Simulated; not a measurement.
**PdTe (P6_3/mmc): calculation against reference values**

Measured values to be reproduced:
- lattice constant a: 4.152 Å (hexagonal a; a printed reference work on crystal structures of NiAs-type and related compounds)
- lattice constant c: 5.672 Å (hexagonal c; a printed reference work on crystal structures of NiAs-type and related compounds)

PdTe (started from an entry of an open crystallographic database), relaxed with r2SCAN in a PAW code. Space group P6_3/mmc (No. 194), hexagonal; conventional cell a = 4.181 Å, c = 5.736 Å, 21.71 Å³ an atom. Te has 6 Pd at 2.81 Å; Pd has 6 Te at 2.81 Å and 2 Pd at 2.87 Å. No spin polarisation and no zero-point or thermal motion.

```
Te Pd
1.0
     4.18094    0.00000    0.00000
    -2.09047    3.62080    0.00000
     0.00000    0.00000    5.73581
Te Pd
2 2
Direct
  0.33333 0.66667 0.25000
  0.66667 0.33333 0.75000
  0.00000 0.00000 0.00000
  0.00000 0.00000 0.50000
```

Calculated gaps on this cell:
```json
{"level": "PBE", "k mesh": "12×12×4", "gap (eV)": "none (overlap 1.39)", "edges": "–", "least direct gap (eV)": "0.00"}
{"level": "r2SCAN", "k mesh": "12×12×4", "gap (eV)": "none (overlap 1.42)", "edges": "–", "least direct gap (eV)": "0.00"}
```

Set against measured values:
- Lattice constant a, measured 4.152 Å: PBE 4.214 (+1.5 %), r2SCAN 4.181 (+0.7 %).
- Lattice constant c, measured 5.672 Å: PBE 5.737 (+1.2 %), r2SCAN 5.736 (+1.1 %).
The calculated lattice is static; the measured one holds thermal expansion and zero-point motion. Reports marked as nanostructured, strained, doped, implanted or mixed samples, and transport gaps, were set aside.

Spin-orbit coupling is left out, which matters wherever the heavy atoms make up the band edges.

Overlapping bands make a metal at that level, for which these meshes are coarse; small forces, stresses and energy differences are uncertain.

Wall time of the runs with 4 atoms in the input: PBE band structure, 13 s; r2SCAN single point, 22 s; PBE relaxation, 22 s; r2SCAN relaxation, 47 s. They ran on 4 threads of Intel Xeon at 2.5 GHz (Skylake/Cascade Lake). Launch command: `dft run input.yaml --threads 4 --pin off --max-ram 7372MiB --backend cpu --events-out ev --progress --plain --runs-dir out`. This isn't a like-for-like benchmark. The hosts were shared, so the times are rough. The program was a development build.
